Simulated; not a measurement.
# Y (101): surface energy and levels, part 2 of 3

Aim: for Y, compute energy, relaxation and work function or band edges of the (101) face.

DFT PBEsol, scalar-relativistic, plane waves, PAW.

### 4 The slab as cut, atoms at the bulk's places

A dipole layer in the vacuum cancels the field that periodic copies would set up if the slab's two faces differ.

input.yaml reads:

```yaml
crystal:
  lattice:
    - [3.5978211074, 0.0, 0.0]
    - [-1.7989105537, 6.3949825757, 0.0]
    - [0.0, 0.0, 26.3373178121]
  atoms:
    - { symbol: "Y", position: [0.7931509568, 0.5863019135, 0.2847670387] }
    - { symbol: "Y", position: [0.0629334223, 0.1258668445, 0.3019856756] }
    - { symbol: "Y", position: [0.4118457498, 0.8236914995, 0.3880788601] }
    - { symbol: "Y", position: [0.6816282153, 0.3632564305, 0.405297497] }
    - { symbol: "Y", position: [0.0305405428, 0.0610810856, 0.4913906815] }
    - { symbol: "Y", position: [0.3003230083, 0.6006460166, 0.5086093185] }
    - { symbol: "Y", position: [0.6492353358, 0.2984706716, 0.594702503] }
    - { symbol: "Y", position: [0.9190178013, 0.8380356026, 0.6119211399] }
    - { symbol: "Y", position: [0.2679301288, 0.5358602576, 0.6980143244] }
    - { symbol: "Y", position: [0.5377125943, 0.0754251886, 0.7152329613] }
basis:
  ecutwfc: 420
kpoints:
  mp_grid: { grid: [10, 6, 1] }
hamiltonian:
  xc: pbesol
scf:
  occupations: { method: gaussian, width: 0.1 }
output:
  forces: true
  stress: true
  eigenvalues: true
  write_density: true
  write_potential: true
  elf: true
  volumetric_format: npy
efield:
  axis: 3
  dipole_correction: true
```

Started as:

```
dft run input.yaml --threads 1 --pin off --max-ram 2560MiB --backend cpu --events-out ev --progress --plain --runs-dir out
```

Output:

```text
Warning: crystal.symmetry: narrowed to the stabiliser of the k-point mesh — unitary ops 2 → 1; excluded 1 operation that carries a point of the 10×6×1 mesh (shift [0, 0, 0]) off the mesh (the run samples exactly the mesh kpoints.mp_grid names, as under crystal.symmetry.detect: false, and its converged state has the mesh's symmetry, not the crystal's; ε∞, the Born charges and the force constants of a linear response (`dielectric:` by the response, `phonons.method: dfpt`) are averaged over those of the crystal's operations that the state keeps within a tolerance, where `mesh_tensors`, `unaveraged_element` or `gamma_mean_max_change_ev_ang2` stands beside them; a row that `dielectric.field_direction` solves alone is averaged likewise, with nothing beside; a Γ-centred mesh of equal divisions is mapped onto itself by every operation and keeps the whole group, as does a half-shifted one under kpoints.further_shifts: images)
Warning: RAYON_NUM_THREADS=1 ignored (pool sized by the plan → 1); use --threads N
Engine: dft, x86_64-unknown-linux-gnu
Pseudopotentials: kind: paw
Pseudopotential: Y, paw, valence charge 11, recommended cutoff 420 eV (normal), Y.paw
Functional definition: PBEsol
  exchange = pbesol_x
  correlation = pbesol_c
Crystal: 10 atoms, lattice volume = 605.969 Å³
Basis set: ecut = 420 eV, 11747 PW (Γ), exchange–correlation on 50×90×360 points (8 copies of the dense FFT grid, shifted against one another)
Bands: 66, of which v1, the nominal top of the filled ones, is band 55 counted from 1 (54 counted from 0)
Symmetry: 1 space group operations
k-points: 32 of 60 (time reversal used)
Non-local potential: Y, projectors of the file, l = 0: 3, l = 1: 2, l = 2: 2, l = 3: 1
PAW form: soft (Blöchl's): semilocal exchange-correlation on the pseudo side does not see the compensation charge
PAW frozen core: Y, regenerated for the run's functional, and the local potential with it (the file was generated under x = pbe(κ = 0.804, μ = 0.2195149727645171), c = pbe(β = 0.06672455060314922))
PAW one-centre angular grid: Y, 590 points (default); XC on 64 Gauss nodes
Initial density: superposition of atomic densities (neutral atoms: chi_scale 0, normalization atom), corrected by the library's trained network
Initial wavefunctions: pseudopotential atomic-orbital guess
Functional: x = pbesol(κ = 0.804, μ = 0.12345679012345678), c = pbesol(β = 0.046)
SCF iter   1: F=—  HF=-37947.576706 eV  |F-HF|=—  |Δ(HF+E_count)|=         —  Δρ=3.68e-3  dr2=1.09e0  ethr=1.77e-3  p=-0.000 e·Å  D=-8.04e-13 V/Å  ΔV_dip=0.00 eV  dr2_dipole=3.38e-7  V_vac-E_F(+/−)=3.10/3.10 eV  ⟨swp⟩=9.6  Hψ=9847  notcnv=0
efield: sawtooth ramp at fractional position 0.9500 (placed from the atoms, in the widest stretch of the axis that holds none; the zero of the levels goes with the place), width 0.1000; the density the first Hamiltonian is built on has a dipole p = -0.000 e·Å; the dipole correction subtracts the counter field D = -8.04e-13 V/Å, which shifts the + side's vacuum level by +0.00 eV against the − side's; the planar-averaged density in the ramp window peaks in size at 1.5e-4 e/Å³
preconditioner: auto → LDOS  [metal: Δε(μ)=0.002 eV  Ē_g=1.879 eV  σ=0.100 eV  W_gap=0.01  n_scr=92 (ndim 8)  ℏωp=8.3 eV  f_vac=0.408  D(μ)=21.48/eV (n_scr^D=180)  β→1.0]
SCF iter   2: F=—  HF=-37947.552044 eV  |F-HF|=—  |Δ(HF+E_count)|=   2.47e-2  Δρ=1.19e-3  dr2=1.97e-2  ethr=9.88e-4  p=0.000 e·Å  D=3.51e-6 V/Å  ΔV_dip=-0.00 eV  dr2_dipole=2.27e-6  V_vac-E_F(+/−)=3.24/3.24 eV  ⟨swp⟩=1.2  Hψ=2439  notcnv=0  defer=5
SCF iter   3: F=—  HF=-37947.552241 eV  |F-HF|=—  |Δ(HF+E_count)|=   1.97e-4  Δρ=5.56e-4  dr2=1.33e-2  ethr=1.79e-5  p=-0.000 e·Å  D=-9.26e-7 V/Å  ΔV_dip=0.00 eV  dr2_dipole=9.40e-10  V_vac-E_F(+/−)=3.23/3.23 eV  ⟨swp⟩=2.1  Hψ=3527  notcnv=0  defer=5
SCF iter   4: F=—  HF=-37947.551887 eV  |F-HF|=—  |Δ(HF+E_count)|=   3.55e-4  Δρ=2.51e-4  dr2=3.86e-3  ethr=1.21e-5  p=-0.000 e·Å  D=-2.60e-6 V/Å  ΔV_dip=0.00 eV  dr2_dipole=1.37e-8  V_vac-E_F(+/−)=3.23/3.23 eV  ⟨swp⟩=2.1  Hψ=2718  notcnv=0  defer=5
SCF iter   5: F=—  HF=-37947.551815 eV  |F-HF|=—  |Δ(HF+E_count)|=   7.15e-5  Δρ=6.42e-5  dr2=2.00e-4  ethr=3.50e-6  p=-0.000 e·Å  D=-1.71e-6 V/Å  ΔV_dip=0.00 eV  dr2_dipole=1.21e-8  V_vac-E_F(+/−)=3.23/3.23 eV  ⟨swp⟩=1.0  Hψ=2060  notcnv=0  defer=5
SCF iter   6: F=—  HF=-37947.551827 eV  |F-HF|=—  |Δ(HF+E_count)|=   1.16e-5  Δρ=1.81e-5  dr2=4.59e-6  ethr=1.81e-7  p=-0.000 e·Å  D=-8.10e-7 V/Å  ΔV_dip=0.00 eV  dr2_dipole=3.66e-10  V_vac-E_F(+/−)=3.22/3.22 eV  ⟨swp⟩=2.4  Hψ=2496  notcnv=0  defer=5
SCF iter   7: F=—  HF=-37947.551797 eV  |F-HF|=—  |Δ(HF+E_count)|=   2.99e-5  Δρ=7.95e-6  dr2=1.20e-6  ethr=4.18e-9  p=-0.000 e·Å  D=-4.75e-7 V/Å  ΔV_dip=0.00 eV  dr2_dipole=4.69e-12  V_vac-E_F(+/−)=3.22/3.22 eV  ⟨swp⟩=2.8  Hψ=3615  notcnv=0  defer=5
SCF iter   8: F=-37947.551797 eV  HF=-37947.551797 eV  |F-HF|=3.79e-8  |Δ(HF+E_count)|=   4.31e-8  Δρ=2.26e-6  dr2=9.70e-8  ethr=9.09e-11  p=-0.000 e·Å  D=-1.97e-7 V/Å  ΔV_dip=0.00 eV  dr2_dipole=3.64e-11  V_vac-E_F(+/−)=3.22/3.22 eV  ⟨swp⟩=25.5  Hψ=20407  notcnv=0
WARN: efield: at this solve's end the planar-averaged density reaches 1.38e-5 e/Å³ inside the ramp window [0.9120, 0.0880] (bound 1e-5 e/Å³); the window's nearer edge stands 5.18 Å from this solve's nearest atom along the axis. Its work functions, free energy, forces, stress, dipole, levels and responses can be off, and this figure does not tell by how much. A short vacuum, a low `basis.ecutwfc` or `basis.ecutrho_ratio` and negative occupations (`scf.occupations.method`) can put density there. See the manual's quickstart, § The vacuum guard
SCF 1 converged in 8 iterations: F = -37947.551797 eV  dr2 = 9.70e-8
WARN: The output density's exchange-correlation potential varies sharply where the density is thin. Do not read a vacuum level from v_tot or v_xc, or from such a field of the output density. On a cell that repeats whose density bears no net charge and no dipole along the vacuum's axis use v_es (v_loc + v_h of the components); under efield.dipole_correction with no amplitude use v_es + v_field, which holds any external_charges[].barrier, or the levels of the report's work_function block, which leave it out; under a non-zero efield.amplitude the vacuum is tilted and has no level; on a cell that repeats and bears such a dipole with no correction it is tilted too, and efield.dipole_correction with no amplitude gives each side of its ramp a level where efield: is served; in a cell that repeats whose density bears a net charge (total_charge, or a fill off its count) it is curved and has none; of a slab under crystal.periodic whose density bears no net charge use v_es, which has a level on each side, short of where the two are joined; of another it falls or rises all the way out and has none; of a slab beside external_charges read slab_vacuum_level instead, which it has where they leave it neutral. The grid or the basis barely resolves most such structure, and the values can differ between equally converged runs; as a rule a tighter scf.convergence.dr2_threshold does not remove it. Where the density itself ripples (under the LDA too) a higher basis.ecutwfc lessens it. The files hold the spikes' plane waves up to the density's cutoff. Files: v_tot_of_output_density and the like, and their columns of v_z.tsv (output.write_potential); v_xc_of_output_density and the like, and their columns of v_comp_z.tsv (output.write_potential_components). Measured: with its Gaussian average of σ = 0.25 Å subtracted twice, the exchange-correlation potential is over 0.1 eV at 4117 of the grid points where the equally averaged density (valence and model cores) is under 1e-3 e/Å³, and 0.845 eV at the most among them, at an averaged density of 4.2e-7 e/Å³. The input density's (outcome.potential() and, of a run that writes arrays, v_tot and v_xc) is over 0.1 eV, so measured, at 324 points of its own thin density, 0.329 eV at the most. See output.write_potential in the manual, Limitations
SCF converged after 8 iterations
Free energy (F): -37947.551797 eV
Harris-Foulkes:  -37947.551797 eV  (|F-HF|=3.79e-8)
Internal energy: -37947.440289 eV  (E = F + TS)
E sigma→0 (E₀):  -37947.496043 eV
Entropy (-TS):   -0.111508 eV (-11.151 meV/atom)
Fermi energy:    3.615356 eV
Dipole field:    D = -0.000005 V/Å  (p = -0.000016 e·Å, saw-weighted, corrected)
Work function:   Φ+ = 3.2234 eV   Φ− = 3.2233 eV
Levels:          The Fermi level and band energies are counted from a zero that moves with the ramp; work functions are not
Vacuum region:   at the solve's end the planar-averaged density reaches 1.38e-5 e/Å³ inside the ramp window [0.9120, 0.0880] (bound 1e-5 e/Å³)
--- Per-component energies (eV) ---
  E_band       = -1845.792154
  E_kinetic    = 3043.796668
  E_local      = -56081.636811  (includes V_loc(G=0)·N_el)
  E_nonlocal   = 519.180781
  E_hartree    = 26596.279216
  E_xc         = -1710.283162
  E_vxc        = -1972.602240  (∫ρ·V_xc dr)
  E_paw        = -27734.788083  (= ΣΔE_a)
  E_vpaw       = -547.102649  (= ΣTr[D̂ρ^β])
  E_aug_tail   = 0.000024  (compensation charges beyond the density's cutoff)
  E_efield     = 0.000000  (sawtooth field / dipole correction)
  E_vefield    = 0.000000  (∫n·V_field dr)
  E_ewald      = 17418.523350
  E_core_change = 1.487728  (= ΣΔE_core)
  E_smearing   = -0.111508  (= −TS)
  E_closure    = -0.000000  (closes the sum)
  Σ components = -37947.551797   (vs F -37947.551797, Δ=0.00e0)
--- Forces (eV/Å), atoms counted from 1 ---
  atom   1  Y      0.00194546    -0.07595787     0.32692527
  atom   2  Y     -0.00249569     0.12898717     0.22606156
  atom   3  Y      0.00350199     0.03019791    -0.29836981
  atom   4  Y     -0.00362193    -0.07699355    -0.27846792
  atom   5  Y      0.00706440    -0.06155371    -0.02156956
  atom   6  Y     -0.00706442     0.06155380     0.02157003
  atom   7  Y      0.00362195     0.07699436     0.27847035
  atom   8  Y     -0.00350199    -0.03019838     0.29836681
  atom   9  Y      0.00249574    -0.12899472    -0.22605954
  atom  10  Y     -0.00194554     0.07596540    -0.32692326
  max |Σ_I F_I| component: 3.92e-6 eV/Å
--- Stress (GPa, compression-positive) ---
       -0.749774       0.002848      -0.000477
        0.002848      -0.493987      -0.066256
       -0.000477      -0.066256      -0.768654
  P = ⅓ Tr σ = -0.6708 GPa (-6.708 kbar)
--- Band table (eV; the first three rows and the last of 32) ---
  k-point 0: bands = ["-39.4068", "-39.4068", "-39.1716", "-39.1716", "-38.7993", "-38.7458", "-38.7302", "-38.7246", "-38.6946", "-38.6945", "-19.5595", "-19.5590", "-19.5065", "-19.5049", "-19.3173", "-19.3134", "-19.2423", "-19.2423", "-19.1330", "-19.0578", "-19.0489", "-19.0305", "-19.0231", "-18.9992", "-18.9992", "-18.9613", "-18.7613", "-18.7234", "-18.7071", "-18.6770", "-18.6740", "-18.6544", "-18.6287", "-18.6176", "-18.6001", "-18.5830", "-18.5525", "-18.5403", "-18.5288", "-18.4978", "-0.9033", "-0.3496", "0.3998", "1.2028", "1.7441", "1.8392", "2.0162", "2.1702", "2.3507", "2.4922", "3.4109", "3.4264", "3.6141", "3.7388", "3.7904", "3.8379", "4.0262", "4.0552", "4.1887", "4.3477", "4.5459", "4.7584", "4.8628", "4.9736", "5.0518", "5.1310"]
  k-point 1: bands = ["-39.4063", "-39.4063", "-39.1722", "-39.1722", "-38.7953", "-38.7445", "-38.7351", "-38.7220", "-38.6969", "-38.6954", "-19.5474", "-19.5465", "-19.4921", "-19.4910", "-19.3124", "-19.3105", "-19.2438", "-19.2438", "-19.1140", "-19.0782", "-19.0626", "-19.0413", "-18.9984", "-18.9977", "-18.9977", "-18.9448", "-18.7844", "-18.7488", "-18.7069", "-18.6763", "-18.6582", "-18.6422", "-18.6328", "-18.6246", "-18.6021", "-18.5945", "-18.5531", "-18.5525", "-18.5317", "-18.5243", "-0.7587", "-0.2131", "0.5252", "1.3106", "1.6495", "1.7376", "1.8263", "2.0509", "2.3440", "2.6021", "3.2248", "3.5325", "3.5680", "3.7171", "3.7666", "3.8408", "3.9343", "3.9897", "4.1206", "4.3178", "4.4884", "4.7918", "4.8857", "5.0273", "5.0457", "5.0678"]
  k-point 2: bands = ["-39.4053", "-39.4053", "-39.1733", "-39.1733", "-38.7843", "-38.7522", "-38.7340", "-38.7187", "-38.7019", "-38.6983", "-19.5328", "-19.5320", "-19.4412", "-19.4406", "-19.3040", "-19.3032", "-19.2467", "-19.2467", "-19.1476", "-19.1457", "-19.0325", "-19.0274", "-18.9948", "-18.9947", "-18.9442", "-18.8925", "-18.8375", "-18.7658", "-18.7282", "-18.7082", "-18.6648", "-18.6454", "-18.6352", "-18.6143", "-18.6062", "-18.6056", "-18.5878", "-18.5584", "-18.5518", "-18.5403", "-0.3459", "0.1714", "0.8700", "0.9999", "1.3131", "1.5963", "1.7014", "2.1123", "2.3629", "2.6007", "3.0632", "3.2519", "3.5010", "3.5507", "3.6387", "3.7301", "3.8656", "4.0947", "4.1708", "4.2464", "4.3578", "4.7881", "4.9216", "4.9988", "5.0730", "5.1414"]
  k-point 31: bands = ["-39.3841", "-39.3841", "-39.1524", "-39.1524", "-38.7447", "-38.7294", "-38.7079", "-38.7078", "-38.6873", "-38.6870", "-19.5521", "-19.5520", "-19.4991", "-19.4984", "-19.4363", "-19.4361", "-19.2666", "-19.2660", "-19.2536", "-19.2502", "-19.1085", "-19.1022", "-19.0723", "-19.0572", "-19.0268", "-18.9491", "-18.9245", "-18.9180", "-18.8464", "-18.7867", "-18.7693", "-18.7511", "-18.7167", "-18.6839", "-18.6785", "-18.6578", "-18.6561", "-18.6195", "-18.6038", "-18.6032", "1.9437", "1.9562", "1.9959", "2.0900", "2.2768", "2.3089", "2.5082", "2.5299", "2.8136", "2.8539", "2.9070", "2.9574", "3.3912", "3.4633", "3.4998", "3.5861", "3.6581", "3.7692", "3.8385", "3.9493", "3.9860", "4.5345", "4.6866", "4.7180", "4.7450", "4.8251"]
```

It took 4.1 min on 1 thread of AMD EPYC 7R43 (Zen 3), shared host; peak memory 1.2 GiB.

From the log: work function 3.22 eV.

Plane-averaged electrostatic potential energy of an electron across the slab, counted from the Fermi level:

z (Å), V (eV) and a bar:
```
     1.76       3.22 ##############################
     2.34       3.22 ##############################
     2.63       3.22 ##############################
     3.22       3.22 ##############################
     3.51       3.21 ##############################
     4.10       3.19 ##############################
     4.68       3.12 ##############################
     4.97       3.04 ##############################
     5.56       2.63 #############################
     5.85       2.18 ############################
     6.44       0.14 ########################
     7.02      -5.90 ############
     7.32      -9.70 ####
     7.90     -11.55 
     8.19      -8.55 ######
     8.78      -1.33 #####################
     9.07      -0.06 #######################
     9.66      -4.06 ###############
    10.24     -11.10 #
    10.53     -11.72 
    11.12      -5.77 ############
    11.41      -2.28 ###################
    12.00      -0.71 ######################
    12.58      -6.93 ##########
    12.88     -10.46 ###
    13.46     -10.46 ###
    13.75      -6.93 ##########
    14.34      -0.71 ######################
    14.92      -2.28 ###################
    15.22      -5.77 ############
    15.80     -11.72 
    16.10     -11.10 #
    16.68      -4.06 ###############
    17.27      -0.06 #######################
    17.56      -1.33 #####################
    18.14      -8.55 ######
    18.44     -11.55 
    19.02      -9.70 ####
    19.31      -5.90 ############
    19.90       0.14 ########################
    20.48       2.18 ############################
    20.78       2.63 #############################
    21.36       3.04 ##############################
    21.66       3.12 ##############################
    22.24       3.19 ##############################
    22.83       3.21 ##############################
    23.12       3.22 ##############################
    23.70       3.22 ##############################
    24.00       3.22 ##############################
    24.58       3.22 ##############################
```

The maps below are laid out on this run's own conventional cell (a, b, c = 12.790, 3.598, 26.337 Å).

Density in a lattice plane of the grid's cell (edges 12.79 and 26.34 Å, at 0.000 of the third edge), which holds Y.

Ten even steps from '0' (0.00 e/Å³) to '9' (3.66 e/Å³):
```
000000000000
000000000000
000000000000
000000000000
000000100000
000930650000
000000000001
100000039009
000000000000
950580000000
000000000000
000019009200
000001000000
390000000560
000000000110
000000000000
000000000000
000000000000
000000000000
000000000000
```
Columns run along the first of these edges and rows up along the second, over one cell in 12 and 20 even steps from the bottom left corner. Atoms in the plane (fractional): Y at (0.79, 0.28), Y at (0.06, 0.30), Y at (0.41, 0.39), Y at (0.68, 0.41), Y at (0.03, 0.49), Y at (0.30, 0.51), Y at (0.65, 0.59), Y at (0.92, 0.61), Y at (0.27, 0.70), Y at (0.54, 0.72).

ELF in the same plane.

Values, 12 rows by 6 columns:
```
0.00 0.00 0.00 0.00 0.00 0.00
0.02 0.08 0.02 0.01 0.08 0.03
0.33 0.54 0.05 0.56 0.46 0.48
0.29 0.21 0.23 0.17 0.62 0.43
0.15 0.34 0.52 0.52 0.75 0.13
0.81 0.18 0.81 0.32 0.78 0.34
0.53 0.33 0.18 0.12 0.73 0.52
0.24 0.23 0.28 0.45 0.61 0.18
0.04 0.57 0.34 0.47 0.43 0.52
0.02 0.08 0.02 0.03 0.08 0.01
0.00 0.00 0.00 0.00 0.00 0.00
0.00 0.00 0.00 0.00 0.00 0.00
```
Columns run along the first of these edges and rows up along the second, over one cell in 6 and 12 even steps from the bottom left corner. Atoms in the plane (fractional): Y at (0.79, 0.28), Y at (0.06, 0.30), Y at (0.41, 0.39), Y at (0.68, 0.41), Y at (0.03, 0.49), Y at (0.30, 0.51), Y at (0.65, 0.59), Y at (0.92, 0.61), Y at (0.27, 0.70), Y at (0.54, 0.72).

Both are smooth fields of the valence electrons: close to the nuclei they are not physical.

The highest ELF values outside the cores: 0.80 between the atoms, 2.4 Å from Y; 0.78 outside the outer layer, 2.4 Å from Y.

[end of part 2 of 3]
